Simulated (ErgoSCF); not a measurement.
# HO2 (hydroperoxy): UHF/def2-TZVPPD

What is the vertical electron affinity of HO2 (hydroperoxy) at UHF/def2-TZVPPD? 

The calculation is run with ErgoSCF 3.8.

8 further runs of the same task are left out: 1 that didn't finish, 7 set aside as unsound or not needed.

**Experimental background.**

Laser magnetic resonance on the gaseous radical gives the rotational constants. An early determination, taken from a reference work, has A = 20.358 ± 0.003 cm⁻¹, B = 1.1179 ± 0.0008 cm⁻¹ and C = 1.0567 ± 0.0005 cm⁻¹ [3].

Matrix-isolation spectroscopy gives the vibrational fundamentals. A reference work lists the O–H stretch at 3414 cm⁻¹, the bend at 1389 cm⁻¹ and the O–O stretch at 1101 cm⁻¹ [8]. Infrared spectra of carbon-doped solid argon at 10 K, irradiated with vacuum-ultraviolet light, show a band at 1388.5 cm⁻¹ that is assigned to HOO and labelled ν₁ [7]. Its position is that of the bend, usually numbered ν₂. The O–H stretch needs the most care in a comparison: a harmonic calculation on the free molecule should lie higher by roughly 250 cm⁻¹, mostly through anharmonicity, with a matrix shift of some 20 cm⁻¹ included.

Electron spectroscopy of the gas gives a vertical ionisation energy of 11.5 eV for the outermost valence shell [1]. Another reference work gives a first ionisation energy of 11.35 ± 0.01 eV [2]. The lower figure is what would be expected of an adiabatic threshold, so the two need not conflict.

Thermochemical compilations give the enthalpy of formation of the gas from the elements. One evaluation has 15.2 kJ/mol at 0 K and 12.3 kJ/mol at 298 K [4]. An older 298 K value of 13.8 ± 3.3 kJ/mol [6] agrees with the latter within its uncertainty, whereas another old value, 22.2 ± 8 kJ/mol [5], is too high. Zero-point motion raises the 0 K enthalpy by roughly 15 kJ/mol over a purely electronic reaction energy, because the radical holds more zero-point energy than the H₂ and O₂ from which it is formed.

Sources

[1] a printed reference work, on molecular photoionization in astrophysics and aeronomy
[2] a printed reference work, on ionisation energies of gas-phase atoms and small molecules
[3] a printed reference work, on laser magnetic resonance spectra of gaseous free radicals
[4] a printed reference work, on gas-phase enthalpies of formation of atmospheric species
[5] a printed reference work, on heats of formation of free radicals
[6] a printed reference work, on standard thermodynamic properties of minerals and gases
[7] "Laboratory experiments on the low temperature formation of carbonaceous grains in the ISM" (2017, arXiv:1710.08445)
[8] a printed reference work, on vibrational frequencies of small inorganic molecules

The runs below aren't set against these values.

## Step 1: The structure to begin with

HO2 has 3 atoms, charge 0, and is taken as a doublet. As SMILES, `[O]O`. The coordinates come from a PBE0-D4/def2-TZVP relaxation.

Bond lengths: O1–O2 1.309 Å, O2–H3 0.975 Å. Angles: O1–O2–H3 105.8°.

## Step 2: A single-point energy at UHF/def2-TZVPPD

Contents of input.ego:

```
set_nthreads(1)
molecule_inline Angstrom
O  -0.355150 0.941950 -0.088650
O  -0.244540 -0.359400 -0.172440
H  0.599690 -0.582550 0.261090
EOF
spin_polarization = 1
scf.use_diagonalization = 1
basis = "def2-TZVPPD"
scf.output_mulliken_pop = 1
scf.max_number_of_iterations = 120
tmpdir = "."
run "HF"
```

The basis set def2-TZVPPD is read from a file made from the Basis Set Exchange's data (not shown).

Run with:

```console
$ ergo < input.ego
```

The log of the run:

```text
[...]
INSC SCF_general constructor, number of basis functions: 97
[...]
INSC Energy   1 =        -30.34604310617
[...]
INDE E_LUMO =          0.06958880213
[...]
INSC Energy  28 =       -150.24601864869  ( diff     -0.000000000004775 )
[...]
RESC CONVERGED after  28 iterations.
RESC FINAL ENERGY:       -150.24601864869
RESC FINAL <S2> =          0.76309674452
[...]
INSC SCF: dipole_moment_x [atomic units] =       0.63294391
INSC SCF: dipole_moment_y [atomic units] =      -0.35299707
INSC SCF: dipole_moment_z [atomic units] =       0.30450760
[...]
```

It took 4.5 min on 1 thread of Arm Neoverse N1, shared host.

## Step 3: The singlet anion, same level

Contents of run.inp:

```
set_nthreads("env")
molecule_inline
O     -0.67113623     1.78002752    -0.16752422
O     -0.46211363    -0.67916757    -0.32586437
H      1.13324986    -1.10085995     0.49338859
EOF
scf.use_diagonalization = 1
scf.output_mulliken_pop = 1
basis = "def2-TZVPPD"
scf.max_number_of_iterations = 120
tmpdir = "."
charge = -1
run "HF"
```

The basis set def2-TZVPPD is read from a file made from the Basis Set Exchange's data (not shown).

Run with:

```console
$ ergo < run.inp
```

The log of the run:

```text
INMA ERGO version 3.8
INMA O (charge=8.0) -0.671136 1.780028 -0.167524
INMA O (charge=8.0) -0.462114 -0.679168 -0.325864
INMA H (charge=1.0) 1.133250 -1.100860 0.493389
INMA  use_diagonalization := 1
INMA  output_mulliken_pop := 1
INMA  basis := def2-TZVPPD
INMA Basis really set to def2-TZVPPD
INMA  max_number_of_iterations := 120
INMA  charge := -1
INMA running HF
INMA Running HF
INSC SCF_general constructor, number of basis functions: 97
INSC Min internuclear distance:      1.84233 a.u.  =      0.97492 Angstrom
INSC Max internuclear distance:      3.46297 a.u.  =      1.83252 Angstrom
INSC Euclidean norm of overlap matrix =          6.74839819819  (acc 1.49e-08)
INSC Euclidean norm of invCholFactor after truncation =         58.85569764786
INSC Beginning of SCF cycle 1
INSC nuclearEnergy, energy_2el, energy = 32.530557, 65.892285, -30.375008
INSC Energy   1 =        -30.37500788776
INSC maxabs FDS-SDF is     4.14
INDE E_HOMO =         -1.92770132984
INDE E_LUMO =         -1.87434896842
INSC Beginning of SCF cycle 2
INSC nuclearEnergy, energy_2el, energy = 32.530557, 130.441747, -139.186124
INSC Energy   2 =       -139.18612390955
INSC maxabs FDS-SDF is     2.49
INSC using DIIS to get combined Fock matrix, number of iters used for DIIS:  2
INDE E_HOMO =          0.26924963029
INDE E_LUMO =          0.27982189596
INSC Beginning of SCF cycle 3
INSC nuclearEnergy, energy_2el, energy = 32.530557, 65.152448, -142.331220
INSC Energy   3 =       -142.33121969505  ( diff     -3.145095785504907 )
INSC maxabs FDS-SDF is     1.33
INSC using DIIS to get combined Fock matrix, number of iters used for DIIS:  3
INDE E_HOMO =         -0.60267721673
INDE E_LUMO =         -0.05075205467
INSC Beginning of SCF cycle 4
INSC nuclearEnergy, energy_2el, energy = 32.530557, 104.399443, -148.871701
INSC Energy   4 =       -148.87170146280  ( diff     -6.540481767746797 )
INSC maxabs FDS-SDF is     1.04
INSC using DIIS to get combined Fock matrix, number of iters used for DIIS:  4
INDE E_HOMO =         -0.32320603133
INDE E_LUMO =          0.13822008760
INSC Beginning of SCF cycle 5
INSC nuclearEnergy, energy_2el, energy = 32.530557, 100.833281, -149.939718
INSC Energy   5 =       -149.93971832189  ( diff     -1.068016859093262 )
INSC maxabs FDS-SDF is     0.34
INSC using DIIS to get combined Fock matrix, number of iters used for DIIS:  5
INDE E_HOMO =         -0.15804658915
INDE E_LUMO =          0.20600463371
INSC Beginning of SCF cycle 6
INSC nuclearEnergy, energy_2el, energy = 32.530557, 97.749506, -150.125823
INSC Energy   6 =       -150.12582264469  ( diff     -0.186104322794620 )
INSC maxabs FDS-SDF is    0.255
INSC using DIIS to get combined Fock matrix, number of iters used for DIIS:  6
INDE E_HOMO =         -0.06738411113
INDE E_LUMO =          0.22549909976
INSC Beginning of SCF cycle 7
INSC nuclearEnergy, energy_2el, energy = 32.530557, 95.617675, -150.208540
INSC Energy   7 =       -150.20853967817  ( diff     -0.082717033485011 )
INSC maxabs FDS-SDF is   0.0335
INSC using DIIS to get combined Fock matrix, number of iters used for DIIS:  7
INDE E_HOMO =         -0.06477015907
INDE E_LUMO =          0.22813084267
INSC Beginning of SCF cycle 8
INSC nuclearEnergy, energy_2el, energy = 32.530557, 95.316524, -150.211083
INSC Energy   8 =       -150.21108278389  ( diff     -0.002543105715318 )
INSC maxabs FDS-SDF is  0.00675
INSC using DIIS to get combined Fock matrix, number of iters used for DIIS:  8
INDE E_HOMO =         -0.06313253337
INDE E_LUMO =          0.22958595066
INSC Beginning of SCF cycle 9
INSC nuclearEnergy, energy_2el, energy = 32.530557, 95.251646, -150.211209
INSC Energy   9 =       -150.21120878292  ( diff     -0.000125999030274 )
INSC maxabs FDS-SDF is  0.00417
INSC using DIIS to get combined Fock matrix, number of iters used for DIIS:  9
INDE E_HOMO =         -0.06560332147
INDE E_LUMO =          0.22963044887
INSC Beginning of SCF cycle 10
INSC nuclearEnergy, energy_2el, energy = 32.530557, 95.274328, -150.211238
INSC Energy  10 =       -150.21123753904  ( diff     -0.000028756124408 )
INSC maxabs FDS-SDF is 0.000552
INSC using DIIS to get combined Fock matrix, number of iters used for DIIS: 10
INDE E_HOMO =         -0.06578727069
INDE E_LUMO =          0.22962832625
INSC Beginning of SCF cycle 11
INSC nuclearEnergy, energy_2el, energy = 32.530557, 95.279394, -150.211240
INSC Energy  11 =       -150.21123965751  ( diff     -0.000002118469610 )
INSC maxabs FDS-SDF is 0.000162
INSC using DIIS to get combined Fock matrix, number of iters used for DIIS: 10
INDE E_HOMO =         -0.06569108929
INDE E_LUMO =          0.22964136199
INSC Beginning of SCF cycle 12
INSC nuclearEnergy, energy_2el, energy = 32.530557, 95.279634, -150.211240
INSC Energy  12 =       -150.21123981293  ( diff     -0.000000155414227 )
INSC maxabs FDS-SDF is 8.15e-05
INSC using DIIS to get combined Fock matrix, number of iters used for DIIS: 10
INDE E_HOMO =         -0.06562747891
INDE E_LUMO =          0.22965212605
INSC Beginning of SCF cycle 13
INSC nuclearEnergy, energy_2el, energy = 32.530557, 95.278898, -150.211240
INSC Energy  13 =       -150.21123983264  ( diff     -0.000000019710058 )
INSC maxabs FDS-SDF is 6.96e-06
INSC using DIIS to get combined Fock matrix, number of iters used for DIIS: 10
INDE E_HOMO =         -0.06562684791
INDE E_LUMO =          0.22965169675
INSC Beginning of SCF cycle 14
INSC nuclearEnergy, energy_2el, energy = 32.530557, 95.278883, -150.211240
INSC Energy  14 =       -150.21123983323  ( diff     -0.000000000588841 )
INSC maxabs FDS-SDF is 2.32e-06
INSC using DIIS to get combined Fock matrix, number of iters used for DIIS: 10
INDE E_HOMO =         -0.06562805353
INDE E_LUMO =          0.22965167244
INSC Beginning of SCF cycle 15
INSC nuclearEnergy, energy_2el, energy = 32.530557, 95.278888, -150.211240
INSC Energy  15 =       -150.21123983331  ( diff     -0.000000000081258 )
INSC maxabs FDS-SDF is 9.85e-07
INSC using DIIS to get combined Fock matrix, number of iters used for DIIS: 10
INDE E_HOMO =         -0.06562827194
INDE E_LUMO =          0.22965157329
INSC Beginning of SCF cycle 16
INSC nuclearEnergy, energy_2el, energy = 32.530557, 95.278888, -150.211240
INSC Energy  16 =       -150.21123983331  ( diff     -0.000000000005883 )
INSC maxabs FDS-SDF is 1.74e-07
RESC CONVERGED after  16 iterations.
RESC FINAL ENERGY:       -150.21123983331
TISC Main SCF loop took     93.29 usr cpu s       0.08 sys cpu s      93.45 wall s
INSC SCF: dipole_moment_x [atomic units] =       1.09772077
INSC SCF: dipole_moment_y [atomic units] =      -1.37988802
INSC SCF: dipole_moment_z [atomic units] =       0.44326832
INSC Sum of Mulliken charges (electrons):      18.0000000
INSC Mulliken charge of atom 0 =      -0.8653005
INSC Mulliken charge of atom 1 =      -0.2688903
INSC Mulliken charge of atom 2 =       0.1341908
INSC Sum of Mulliken atomic charges:      -1.0000000
```

It took 95 s on 1 thread of Arm Neoverse N1, shared host.

## Step 4: Summary of results

At UHF/def2-TZVPPD:

| quantity | value |
| --- | --- |
| doublet HO2: total energy | -150.24602 Eh |
| doublet HO2: dipole moment | 2.00 D |
| doublet HO2: ⟨S²⟩ | 0.763 |
| singlet anion: total energy | -150.21124 Eh |
| vertical electron affinity (to the singlet anion) | -0.946 eV |

In words: The anion lies 0.95 eV (21.8 kcal/mol) above the neutral: the electron isn't bound at this level, and such a value depends on the basis. Hartree–Fock misses the correlation that binds many anions.
